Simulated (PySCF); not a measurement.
# M06-2X/STO-3G run of S2O (Disulfur monoxide)

What is the energy change on altering one bond length of S2O (Disulfur monoxide) at M06-2X/STO-3G? 

The calculation is run with PySCF 2.14.0.

17 further runs of the same task are left out: 8 that didn't finish, 9 set aside as unsound or not needed.

**Experimental background.**

The species is the bent gas-phase molecule with the atom order S–S–O; all the values are compiled ones from reference works. Its geometry comes from infrared and microwave spectroscopy and is given under several definitions of structure, which treat zero-point vibration differently and so need not coincide. The S–O distance is 1.45621 ± 0.00013 Å as the equilibrium value r_e, 1.4554 ± 0.0003 Å in the mass-dependent structure r_m^ρ, 1.4586 ± 0.0019 Å in the substitution structure r_s and 1.457 ± 0.015 Å in the effective structure r_0 [4]. These span about 0.003 Å, and the gap of 0.0008 Å between r_e and r_m^ρ exceeds their combined uncertainties. For comparison with a computed energy minimum, r_e is the appropriate S–O distance, since the other three are not defined at the minimum. The S–S distance is 1.8840 ± 0.0002 Å (r_m^ρ), 1.8852 ± 0.0022 Å (r_s) and 1.887 ± 0.012 Å (r_0) [4], three values that agree within their uncertainties. Of these, r_m^ρ is designed to approximate the equilibrium distance most closely, but the S–O results show that it can depart from r_e by more than its quoted error. The S–S–O angle depends little on the definition: it is 117.876 ± 0.004° at equilibrium, 117.89 ± 0.01° for r_m^ρ, 117.91 ± 0.17° for r_s and 118.01 ± 0.43° for r_0 [4], while another compilation gives an r_0 angle of 118° [3].

The rotational constants from rotational spectroscopy, in the A-reduction, are A = 41915.44 MHz, B = 5059.1 MHz and C = 4507.16 MHz [6]. A second compilation lists A₀ = 1.398 cm⁻¹, B₀ = 0.169 cm⁻¹ and C₀ = 0.150 cm⁻¹ for the ground vibrational level [3], and the two sets agree after conversion of units, to the digits given. With B and C close together and A much larger, the molecule is a near-prolate asymmetric top. The total electric dipole moment is 1.47 D [5]. The first ionisation energy of the SSO isomer is 10.584 ± 0.005 eV [2]. The enthalpy of formation of the ideal gas from the elements at 0 K is −12.75 ± 0.25 kcal/mol [1]. This enthalpy includes the molecule's zero-point energy, roughly 3 kcal/mol, which has to be added to a static electronic energy, with the corresponding terms for the elements, before the two are compared.

Sources

[1] a printed reference work, on enthalpies of formation of small gas molecules
[2] a printed reference work, on ionisation energies of gas-phase atoms and small molecules
[3] a printed reference work, on rotational constants and geometry of small molecules
[4] a printed reference work, on Structures of small inorganic molecules from spectroscopy
[5] a printed reference work, on electric dipole moments of small molecules
[6] a printed reference work, on rotational and centrifugal distortion constants of asymmetric rotors

The runs below aren't set against these values.

## Step 1: The system as given

S2O has 3 atoms, charge 0, and is taken as a singlet. SMILES: `O=S=S`. The shape is that of a GFN2-xTB optimisation.

Bond lengths: O1–S2 1.448 Å, S2–S3 1.909 Å. Angles: O1–S2–S3 114.6°.

## Step 2: The energy at M06-2X/STO-3G

Input file job.py:

```python
# Disulfur monoxide
from pyscf import gto, dft

system = gto.M(
    atom=[
    ('O', (0.431370, 1.195520, 0.483120)),
    ('S', (0.559470, -0.210460, 0.159300)),
    ('S', (-0.990830, -0.985060, -0.642420)),
],
    max_memory=1860,
    verbose=4,
    basis='sto-3g',
)

ks = dft.RKS(system)
ks.xc = 'm06-2x'
ks.grids.level = 5
ks.conv_tol = 1e-10
ks.kernel()
if not ks.converged:
    ks = ks.newton().run(ks.mo_coeff, ks.mo_occ)

etot = ks.e_tot
print('Final energy', etot)
```

Launch:

```console
$ OMP_NUM_THREADS=1 python job.py
```

The program printed:

```text
PySCF version 2.14.0

[INPUT] num. atoms = 3
[INPUT] num. electrons = 40
[INPUT] charge = 0
[INPUT] spin (= nelec alpha-beta = 2S) = 0
[INPUT] symmetry False subgroup None
[INPUT] Mole.unit = angstrom
[INPUT] Symbol           X                Y                Z      unit          X                Y                Z       unit  Magmom
[INPUT]  1 O      0.431370000000   1.195520000000   0.483120000000 AA    0.815171158354   2.259205376440   0.912964485300 Bohr   0.0
[INPUT]  2 S      0.559470000000  -0.210460000000   0.159300000000 AA    1.057245074910  -0.397711760176   0.301033371643 Bohr   0.0
[INPUT]  3 S     -0.990830000000  -0.985060000000  -0.642420000000 AA   -1.872397336003  -1.861493616264  -1.213997856943 Bohr   0.0

nuclear repulsion = 141.589658092164
number of shells = 13
number of NR pGTOs = 69
number of NR cGTOs = 23
basis = sto-3g
ecp = {}

******** <class 'pyscf.dft.rks.RKS'> ********
method = RKS
initial guess = minao
damping factor = 0
level_shift factor = 0
DIIS = <class 'pyscf.scf.diis.CDIIS'>
diis_start_cycle = 1
diis_space = 8
diis_damp = 0
SCF conv_tol = 1e-10
SCF conv_tol_grad = None
SCF max_cycles = 50
direct_scf = True
direct_scf_tol = 1e-13
XC library pyscf.dft.libxc version 7.0.0
    S. Lehtola, C. Steigemann, M. J.T. Oliveira, and M. A.L. Marques.,  SoftwareX 7, 1–5 (2018)
XC functionals = m06-2x
    Y. Zhao and D. G. Truhlar.,  Theor. Chem. Acc. 120, 215 (2008)
    Y. Zhao and D. G. Truhlar.,  Theor. Chem. Acc. 120, 215 (2008)
radial grids:
    Treutler-Ahlrichs [JCP 102, 346 (1995); DOI:10.1063/1.469408] (M4) radial grids

becke partition: Becke, JCP 88, 2547 (1988); DOI:10.1063/1.454033
pruning grids: <function nwchem_prune>
grids dens level: 5
symmetrized grids: False
atomic radii adjust function: <function treutler_atomic_radii_adjust>
small_rho_cutoff = 0
Set gradient conv threshold to 1e-05
Initial guess from minao.
tot grids = 129080
init E= -861.871974134952
  HOMO = -0.263167082082759  LUMO = -0.1399221120659  gap/eV = 3.35367
cycle= 1 E= -861.423617855936  delta_E= 0.448  |g|= 0.679  |ddm|= 3.08
  HOMO = -0.0662844136227194  LUMO = 0.0820551837527129  gap/eV = 4.03653
cycle= 2 E= -861.171298986619  delta_E= 0.252  |g|= 1.21  |ddm|= 2.44
  HOMO = -0.105209327925304  LUMO = 0.0296872904867654  gap/eV = 3.67072
cycle= 3 E= -861.466526940871  delta_E= -0.295  |g|= 0.585  |ddm|= 2.08
  HOMO = -0.166449501681996  LUMO = 0.0371406703662978  gap/eV = 5.53997
cycle= 4 E= -861.607896988055  delta_E= -0.141  |g|= 0.102  |ddm|= 1.13
  HOMO = -0.163410944122004  LUMO = 0.0429167694436117  gap/eV = 5.61446
cycle= 5 E= -861.61135946592  delta_E= -0.00346  |g|= 0.0142  |ddm|= 0.131
  HOMO = -0.16321312269171  LUMO = 0.0428998972402035  gap/eV = 5.60862
cycle= 6 E= -861.611440102418  delta_E= -8.06e-05  |g|= 0.00204  |ddm|= 0.0292
  HOMO = -0.16291534310683  LUMO = 0.0427238863902067  gap/eV = 5.59573
cycle= 7 E= -861.611443096766  delta_E= -2.99e-06  |g|= 0.000704  |ddm|= 0.00939
  HOMO = -0.162871157304432  LUMO = 0.0427537810114911  gap/eV = 5.59534
cycle= 8 E= -861.611443273545  delta_E= -1.77e-07  |g|= 0.000105  |ddm|= 0.00118
  HOMO = -0.162863128072642  LUMO = 0.0427609618149896  gap/eV = 5.59532
cycle= 9 E= -861.611443277576  delta_E= -4.03e-09  |g|= 2.53e-06  |ddm|= 0.00017
  HOMO = -0.162862904722064  LUMO = 0.0427615749783379  gap/eV = 5.59533
cycle= 10 E= -861.611443277585  delta_E= -9.32e-12  |g|= 4.62e-07  |ddm|= 1.61e-05
  HOMO = -0.162862985369871  LUMO = 0.0427615134112867  gap/eV = 5.59533
Extra cycle  E= -861.611443277583  delta_E= 1.36e-12  |g|= 3.76e-07  |ddm|= 1.62e-06
converged SCF energy = -861.611443277583
Final energy -861.6114432775835
```

It took 3.3 s on 1 thread of Arm Neoverse V2, shared host; peak memory 0.21 GiB.

## Step 3: The distorted shape, same level

Input file job.py:

```python
from pyscf import gto, dft

mol = gto.Mole()
mol.atom = '''
O      2.279915     2.991059     1.670440
S      2.521989     0.334141     1.058509
S     -1.872397    -1.861494    -1.213998
'''
mol.verbose = 3
mol.unit = 'bohr'
mol.spin = 0
mol.basis = 'sto-3g'
mol.max_memory = 1860
mol.build()

myscf = dft.RKS(mol)
myscf.xc = 'm06-2x'
myscf.conv_tol = 1e-10
myscf.grids.level = 5
myscf.kernel()
if not myscf.converged:
    myscf = myscf.newton().run(myscf.mo_coeff, myscf.mo_occ)

etot = myscf.e_tot
print('Final energy', etot)
```

Launch:

```console
$ OMP_NUM_THREADS=1 python job.py
```

The program printed:

```text
converged SCF energy = -861.480349014577
Final energy -861.4803490145771
```

It took 6.9 s on 1 thread of Arm Neoverse V2, shared host; peak memory 0.21 GiB.

## Step 4: Summary of results

Level: M06-2X/STO-3G.

```
                                                         quantity          value
                                        first shape: total energy  -861.61144 Eh
                                       first shape: dipole moment         1.30 D
                                         first shape: HOMO energy       -4.43 eV
                                         first shape: LUMO energy        1.16 eV
                                       first shape: HOMO–LUMO gap        5.60 eV
                                    distorted shape: total energy  -861.48035 Eh
                                   distorted shape: dipole moment         1.77 D
                                     distorted shape: HOMO energy       -3.08 eV
                                     distorted shape: LUMO energy        0.26 eV
                                   distorted shape: HOMO–LUMO gap        3.33 eV
energy change with the S2–S3 bond stretched from 1.909 to 2.864 Å       3.567 eV
```

With the S2–S3 bond stretched from 1.909 to 2.864 Å the energy rises by 3.57 eV (344 kJ/mol). The first shape isn't relaxed at this level, so the change isn't measured from a minimum. A restricted reference can't describe the breaking bond well at this length. The minimal basis adds a large error of its own. Mulliken charges (distorted shape) run from -0.25 on O1 to +0.39 on S2.
